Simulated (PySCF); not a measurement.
# KF (SMILES [F][K]): B3LYP/STO-3G

Aim: the vertical singlet–triplet gap of KF at B3LYP/STO-3G, from 2 runs. 

Program for the calculation: PySCF 2.14.0.

8 further runs of the same task are left out: 1 that didn't finish, 7 set aside as unsound or not needed.

**What is known from experiment.**

Gaseous potassium fluoride: measured values for comparison with calculation

These values describe the free diatomic molecule KF, not the rock-salt solid, and all come from reference works.

The equilibrium bond length is 217.2 pm [3]. As an Re value, it can be set directly against the minimum of a computed potential curve.

The electric dipole moment is given as 28.68 × 10⁻³⁰ C m [3] and as 8.60 D [4]. The two are the same to the precision quoted, and they test how well a calculation describes charge transfer and polarisation of the ions.

The stretching frequency is 426.0 cm⁻¹ [3]. The source calls it a fundamental, but it is probably the harmonic constant ωe, which is the value to set against a harmonic calculation. The fundamental of this molecule lies lower than ωe by roughly 5 cm⁻¹.

For dissociation into neutral gaseous atoms, the bond energy at 298 K is 118.1 kcal/mol [1], a figure also given simply as the K–F bond energy [2]. A De of 490 kJ/mol, again to neutral atoms, lies about 4 kJ/mol lower after conversion [3]. A computed energy for separation into K⁺ and F⁻ is a different quantity.

The enthalpy of formation of the gas from the elements at 298.15 K is −77.2 kcal/mol [5]. This is an old compiled value, better suited to a consistency check than to a fine test of a thermochemical method.

Sources

[1] a printed reference work, on bond dissociation energies of gaseous molecules
[2] a printed reference work, on lone pairs, electronegativity and diatomic bond energies
[3] a printed reference work, on ionic bonding in gas-phase alkali halide molecules
[4] a printed reference work, on bond lengths and dipole moments of small molecules
[5] a printed reference work, on thermodynamic tables of gaseous halides and elements

The runs below aren't set against these values.

### Step 1. Starting point

KF has 2 atoms, charge 0, and is taken as a singlet. SMILES: `[F][K]`. Geometry: relaxed at PBE0-D4/def2-TZVP.

Bond lengths: F1–K2 2.188 Å.

### Step 2. The energy at B3LYP/STO-3G

File input.py:

```python
from pyscf import gto, dft

mol = gto.M(
    atom=[
    ('F', (0.946100, -0.362400, 0.470400)),
    ('K', (-0.916600, 0.302200, -0.466300)),
],
    verbose=4,
    spin=0,
    basis='sto-3g',
    charge=0,
    max_memory=1860,
)

mf = dft.RKS(mol, xc='b3lyp')
mf.grids.level = 5
mf.conv_tol = 1e-10
mf.kernel()
if not mf.converged:
    mf = mf.newton().run(mf.mo_coeff, mf.mo_occ)

e_final = mf.e_tot
print('E = %.10f Eh' % e_final)
```

Run with:

```bash
$ OMP_NUM_THREADS=1 python input.py
```

Output:

```text
PySCF version 2.14.0

[INPUT] num. atoms = 2
[INPUT] num. electrons = 28
[INPUT] charge = 0
[INPUT] spin (= nelec alpha-beta = 2S) = 0
[INPUT] symmetry False subgroup None
[INPUT] Mole.unit = angstrom
[INPUT] Symbol           X                Y                Z      unit          X                Y                Z       unit  Magmom
[INPUT]  1 F      0.946100000000  -0.362400000000   0.470400000000 AA    1.787869886451  -0.684836747542   0.888927168995 Bohr   0.0
[INPUT]  2 K     -0.916600000000   0.302200000000  -0.466300000000 AA   -1.732122965776   0.571075234844  -0.881179291885 Bohr   0.0

nuclear repulsion = 41.3510079463002
number of shells = 10
number of NR pGTOs = 54
number of NR cGTOs = 18
basis = sto-3g
ecp = {}

******** <class 'pyscf.dft.rks.RKS'> ********
method = RKS
initial guess = minao
damping factor = 0
level_shift factor = 0
DIIS = <class 'pyscf.scf.diis.CDIIS'>
diis_start_cycle = 1
diis_space = 8
diis_damp = 0
SCF conv_tol = 1e-10
SCF conv_tol_grad = None
SCF max_cycles = 50
direct_scf = True
direct_scf_tol = 1e-13
XC library pyscf.dft.libxc version 7.0.0
    S. Lehtola, C. Steigemann, M. J.T. Oliveira, and M. A.L. Marques.,  SoftwareX 7, 1–5 (2018)
XC functionals = b3lyp
    P. J. Stephens, F. J. Devlin, C. F. Chabalowski, and M. J. Frisch.,  J. Phys. Chem. 98, 11623 (1994)
radial grids:
    Treutler-Ahlrichs [JCP 102, 346 (1995); DOI:10.1063/1.469408] (M4) radial grids

becke partition: Becke, JCP 88, 2547 (1988); DOI:10.1063/1.454033
pruning grids: <function nwchem_prune>
grids dens level: 5
symmetrized grids: False
atomic radii adjust function: <function treutler_atomic_radii_adjust>
small_rho_cutoff = 0
Set gradient conv threshold to 1e-05
Initial guess from minao.
tot grids = 87032
init E= -691.585788805249
  HOMO = -0.464368034763727  LUMO = -0.0634476180426754  gap/eV = 10.90960
cycle= 1 E= -691.927912091876  delta_E= -0.342  |g|= 0.363  |ddm|=  1.4
  HOMO = 0.169584556433099  LUMO = 0.246008168028687  gap/eV = 2.07959
cycle= 2 E= -681.758823690895  delta_E= 10.2  |g|= 3.45  |ddm|= 6.58
  HOMO = 0.0734428045257171  LUMO = 0.0890529089854922  gap/eV = 0.42477
cycle= 3 E= -691.472445537793  delta_E= -9.71  |g|= 1.37  |ddm|= 5.06
  HOMO = 0.10259176894969  LUMO = 0.114642158187683  gap/eV = 0.32791
cycle= 4 E= -690.447478917937  delta_E= 1.02  |g|= 2.31  |ddm|= 1.16
  HOMO = -0.0429328671767038  LUMO = 0.0628354628940509  gap/eV = 2.87810
cycle= 5 E= -692.101149694755  delta_E= -1.65  |g|= 0.101  |ddm|= 3.25
  HOMO = -0.0298376134706508  LUMO = 0.0606256175797878  gap/eV = 2.46163
cycle= 6 E= -692.101461565986  delta_E= -0.000312  |g|= 0.114  |ddm|= 0.53
  HOMO = -0.0442485228853305  LUMO = 0.0594184963792074  gap/eV = 2.82092
cycle= 7 E= -692.107866647145  delta_E= -0.00641  |g|= 0.00432  |ddm|= 0.234
  HOMO = -0.0460394000494858  LUMO = 0.0592688038459283  gap/eV = 2.86558
cycle= 8 E= -692.107875476901  delta_E= -8.83e-06  |g|= 0.00121  |ddm|= 0.0116
  HOMO = -0.0458744469894687  LUMO = 0.0592807326307504  gap/eV = 2.86142
cycle= 9 E= -692.107876264799  delta_E= -7.88e-07  |g|= 8.33e-05  |ddm|= 0.00264
  HOMO = -0.0458661423380064  LUMO = 0.0592807668144968  gap/eV = 2.86119
cycle= 10 E= -692.107876268271  delta_E= -3.47e-09  |g|= 2.68e-05  |ddm|= 0.000143
  HOMO = -0.0458617414698434  LUMO = 0.059281101531119  gap/eV = 2.86108
cycle= 11 E= -692.107876268684  delta_E= -4.13e-10  |g|= 3.01e-06  |ddm|= 8e-05
  HOMO = -0.0458624111545523  LUMO = 0.059281050657068  gap/eV = 2.86110
cycle= 12 E= -692.107876268688  delta_E= -4.09e-12  |g|= 9.54e-09  |ddm|= 6.41e-06
  HOMO = -0.0458624135963726  LUMO = 0.0592810498165205  gap/eV = 2.86110
Extra cycle  E= -692.107876268688  delta_E= -1.14e-13  |g|= 2.82e-09  |ddm|= 6.44e-08
converged SCF energy = -692.107876268688
E = -692.1078762687 Eh
```

Wall time 2 s (1 thread of Arm Neoverse V1, shared host); peak memory 0.17 GiB.

### Step 3. The triplet at the same level

File calc.py:

```python
from pyscf import gto, dft

mol = gto.Mole()
mol.atom = '''
F        0.946100      -0.362400       0.470400
K       -0.916600       0.302200      -0.466300
'''
mol.max_memory = 1860
mol.basis = 'sto-3g'
mol.verbose = 3
mol.spin = 2
mol.build()

calc0 = dft.UKS(mol, xc='b3lyp')
calc0.grids.level = 5
calc0.conv_tol = 1e-10
calc0.kernel()
if not calc0.converged:
    calc0 = calc0.newton().run(calc0.mo_coeff, calc0.mo_occ)

etot = calc0.e_tot
print('E(%s) = %.9f' % ('B3LYP', etot))
```

Run with:

```bash
$ OMP_NUM_THREADS=1 python calc.py
```

Output:

```text
WARN: HOMO -0.0634476180426749 >= LUMO -0.464368034763727

WARN: HOMO 0.00609238283675179 >= LUMO -0.0853065097946926

WARN: HOMO 0.00980936729856113 >= LUMO -0.106340337912117

WARN: HOMO 0.00889195455397596 >= LUMO -0.104572967818865

WARN: HOMO 0.00895364494702933 >= LUMO -0.10371931611413

WARN: HOMO 0.00894397193566493 >= LUMO -0.103725694822721

WARN: HOMO 0.00894428832515859 >= LUMO -0.103726332685961

WARN: HOMO 0.00894428324779745 >= LUMO -0.103726235938212

WARN: HOMO 0.00894431732538775 >= LUMO -0.103726321745935

WARN: HOMO 0.00894428809772291 >= LUMO -0.103726388849051

WARN: HOMO 0.00894428864078733 >= LUMO -0.103726384894142

converged SCF energy = -692.020603356883  <S^2> = 2.0001879  2S+1 = 3.0001253
E(B3LYP) = -692.020603357
```

Wall time 2.8 s (1 thread of Arm Neoverse V1, shared host); peak memory 0.18 GiB.

### Step 4. Summary of results

At B3LYP/STO-3G:

```
                                        quantity          value
                           singlet: total energy  -692.10788 Eh
                          singlet: dipole moment         4.11 D
                            singlet: HOMO energy       -1.25 eV
                            singlet: LUMO energy        1.61 eV
                          singlet: HOMO–LUMO gap        2.86 eV
                           triplet: total energy  -692.02060 Eh
                          triplet: dipole moment         1.91 D
     triplet: HOMO energy (highest over α and β)        0.24 eV
                                   triplet: ⟨S²⟩          2.000
vertical energy of the triplet above the singlet       2.375 eV
```

In words: At this shape the triplet lies 2.37 eV (229 kJ/mol) above the singlet. In a minimal basis such a difference can be off by several eV, whatever the method.
